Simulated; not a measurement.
# OSi: harmonic frequencies at the relaxed geometry in Python

At which frequencies does OSi vibrate? Aim: harmonic frequencies at the relaxed geometry, for OSi, run from a script. SMILES: [Si-]#[O+].

All numbers are computed with the Python package of the program. Level of theory: PBE0/cc-pVDZ.

**Experimental background.**

The adiabatic ionisation energy of gaseous SiO is estimated as $11.59 \pm 0.01$ eV from 1+1 REMPI of a laser-ablated plume in a Paul trap, allowing for a lowering of the threshold by the trap field of at most about 17 meV [1]. An earlier photoelectron value, quoted in the same work, is $11.61 \pm 0.01$ eV [1]. The two agree within their uncertainties, though the photoelectron value is reported to disagree with an earlier fit to a Rydberg series [1].

The $A\,^1\Pi \leftarrow X\,^1\Sigma^+$ absorption of SiO in solid neon is a vibrational progression that starts at about 235 nm at 6 K [2] and extends to shorter wavelengths. A very weak progression from laser-vaporised $\mathrm{Mg_2SiO_4}$, also in neon, originates at 234 nm at 6.3 K [3]. In the gas, REMPI places the (5,0) band at 213.977 nm and the (6,0) band at 210.47 nm [1]. These are origins and single vibronic bands, not vertical excitation energies.

The Si–O stretching fundamental in solid neon lies at 1228 $\mathrm{cm^{-1}}$ at 6.3 K [3]; a second study, at 6.5 K, finds 1228.5 $\mathrm{cm^{-1}}$ in one experiment and 1228.0 $\mathrm{cm^{-1}}$ in the others [4]. Anharmonicity puts the harmonic wavenumber of the free molecule roughly 12 $\mathrm{cm^{-1}}$ above its fundamental.

Sources

[1] "IP determination and 1+1 REMPI spectrum of SiO at 210-220 nm with implications for SiO$^{+}$ ion trap loading" (2017, arXiv:1710.08905)
[2] "Formation of silicon oxide grains at low temperature" (2013, arXiv:1312.5517)
[3] "Cold condensation of dust in the ISM" (2015, arXiv:1502.00388)
[4] "Separate silicate and carbonaceous solids formed from mixed atomic and molecular species diffusing in neon ice" (2020, arXiv:2002.10728)

Compared below:

A printed reference work, data compilation reports, for the gas of OSi: rotational constant 0.726751 cm⁻¹.


The runs below are set against these values where they give the same quantity.

## 1. The system

Bond lengths: Si1–O2 1.441 Å.

No structure file is read: the coordinates are typed or built in the script.

## 2. The code

freq_osi.py

```python
'''Harmonic frequencies of OSi at its relaxed geometry.'''

from dataclasses import dataclass
import itertools

import dft as az
from ase.data import atomic_numbers, covalent_radii
import numpy as np


@dataclass(frozen=True)
class Options:
    basis_set: str = 'cc-pVDZ'
    functional: str = 'pbe0'


opts = Options()

GEOMETRY = '''
Si    0.72030    0.00000    0.00000
O    -0.72030    0.00000    0.00000
'''

geometry = az.Crystal.molecule()
for line in GEOMETRY.strip().splitlines():
    symbol, *xyz = line.split()
    geometry = geometry.atom(symbol, [float(v) for v in xyz])

calc = (
    geometry.calculation()
    .basis(gaussian=opts.basis_set)
    .functional(opts.functional)
)
symbols = [site.symbol for site in geometry.cartesian_sites]
start = np.array([site.position_ang for site in geometry.cartesian_sites], dtype=float)
report = calc.relax(force_tolerance=0.003).run(threads=1, backend='cpu').report
end = np.array(report['positions_ang'])

# pairs closer than 1.2 times the sum of covalent radii, before or after
radius = [covalent_radii[atomic_numbers[s]] for s in symbols]
span = lambda where, i, j: np.linalg.norm(where[i] - where[j])
bonded = [(i, j) for i, j in itertools.combinations(range(len(symbols)), 2) if min(span(start, i, j), span(end, i, j)) < 1.2 * (radius[i] + radius[j])]
print('pair        before    after (A)')
for i, j in bonded:
    print(f'{symbols[i]}{i}-{symbols[j]}{j}'.ljust(10), f'{span(start, i, j):8.4f} {span(end, i, j):8.4f}')

# same settings at the minimum
minimum = az.Crystal.molecule()
for symbol, place in zip(symbols, end):
    minimum = minimum.atom(symbol, place.tolist())
vibrating = (
    minimum.calculation()
    .basis(gaussian=opts.basis_set)
    .functional(opts.functional)
    .phonons(temperatures=(298.15, 498.15, 100))
)
vib = vibrating.run(threads=1, backend='cpu').report['vibrations']
sums = vib['harmonic_sums']
modes = [m['omega_inv_cm'] for m in sums['modes_at_gamma'] if m['rigid_motion'] == 'no']
for number, w in enumerate(modes, start=1):
    print(f'mode {number:2d} {w:9.1f} 1/cm {w / 8065.544 * 1000:8.2f} meV')
print('imaginary modes:', sum(w < 0 for w in modes), ' zero-point energy:', round(sums['zero_point_energy_ev'], 4), 'eV')
print('T (K)   F_vib (eV)   S_vib (meV/K)   C_vib (meV/K)')
for row in zip(sums['temperatures_k'], sums['vibrational_free_energy_ev'], vib['entropy_ev_per_k'], vib['heat_capacity_ev_per_k']):
    print(f'{row[0]:6.1f} {row[1]:11.4f} {1000 * row[2]:13.4f} {1000 * row[3]:15.4f}')
```

## 3. The calls as engine input

The package turns the script's settings into the engine's input (first run):

```yaml
crystal:
  periodic: [false, false, false]
  atoms:
    - { symbol: Si, position_ang: [0.7203, 0.0, 0.0] }
    - { symbol: O, position_ang: [-0.7203, 0.0, 0.0] }
basis:
  gaussian:
    orbitals: cc-pVDZ
hamiltonian:
  xc: pbe0
relax:
  f_tol: 0.003
```

## 4. Launch

Launch:

```
$ python freq_osi.py
```

The program printed:

```text
pair        before    after (A)
Si0-O1       1.4406   1.5375
mode  1    1220.1 1/cm   151.27 meV
imaginary modes: 0  zero-point energy: 0.0756 eV
T (K)   F_vib (eV)   S_vib (meV/K)   C_vib (meV/K)
 298.1      0.0756        0.0017          0.0083
 398.1      0.0752        0.0057          0.0209
 498.1      0.0744        0.0118          0.0335
```

Wall time 7.8 s (1 thread of Arm Neoverse V1, shared host); peak memory 0.16 GiB.

## 5. What changed from run to run

The engine's inputs for the other runs:

Run 2, against run 1:

```diff
@@ -4,2 +4,2 @@
-    - { symbol: Si, position_ang: [0.7203, 0.0, 0.0] }
-    - { symbol: O, position_ang: [-0.7203, 0.0, 0.0] }
+    - { symbol: Si, position_ang: [0.7687372383594763, 2.2291916917127707e-13, -3.463338301136397e-13] }
+    - { symbol: O, position_ang: [-0.7687372383594763, -2.2291916917127707e-13, 3.463338301136397e-13] }
@@ -11,2 +11,5 @@
-relax:
-  f_tol: 0.003
+phonons:
+  temperatures:
+    t_min: 298.15
+    t_max: 498.15
+    t_step: 100.0
```

Lines on the test bed's own set-up are left out of the output.

## 6. The engine's runs

One row for each of the 2 runs:

```csv
run,kind of run,energy from run 1 (eV),SCF cycles in all,CPU time (s)
1,relaxation,0.0000,52,2.8
2,phonons,0.0000,99,4.5
```

## 7. The relaxation of run 1, step by step

Step by step:

```csv
step,E - E(step 1) (eV),largest force component (eV/Å)
1,0.0000,7.0349
2,-0.2467,2.9432
3,-0.3124,0.0627
4,-0.3123,0.0912
5,-0.3124,0.0000
```

Step 1 is the start. Step 4 was tried and not accepted.

Before: Bond lengths: Si1–O2 1.441 Å.

After: Bond lengths: Si1–O2 1.537 Å.

## 8. Harmonic frequencies

Frequencies (cm⁻¹; negative: imaginary): 1220.

## 9. What came out

```
                             quantity        value
                        runs compared            2
     moves of the relaxation of run 1            3
               energy gained in run 1     0.312 eV
last largest force component of run 1  0.0000 eV/Å
                    highest frequency    1220 cm⁻¹
                      imaginary modes            0
                    zero-point energy     0.076 eV
```

The relaxed geometry gives a rotational constant B of 0.70077 cm⁻¹ for the commonest isotopes; measured is 0.726751 cm⁻¹ (a printed reference work, data compilation), a miss of -3.6 %. Run 1: After 3 moves the largest shift is 0.048 Å. The one frequency is real, so the geometry is a minimum. Measured frequency of OSi: 1228 cm⁻¹ (6.3 K; molecule matrix; “Cold condensation of dust in the ISM”, 2015, arxiv:1502.00388). This calculation gives 1220 cm⁻¹ (-0.6 %). 2 values of this kind are on record (1228 to 1228.5 cm⁻¹); this one was drawn at random. The calculated value is harmonic. The frequencies are harmonic and unscaled, in a modest basis.
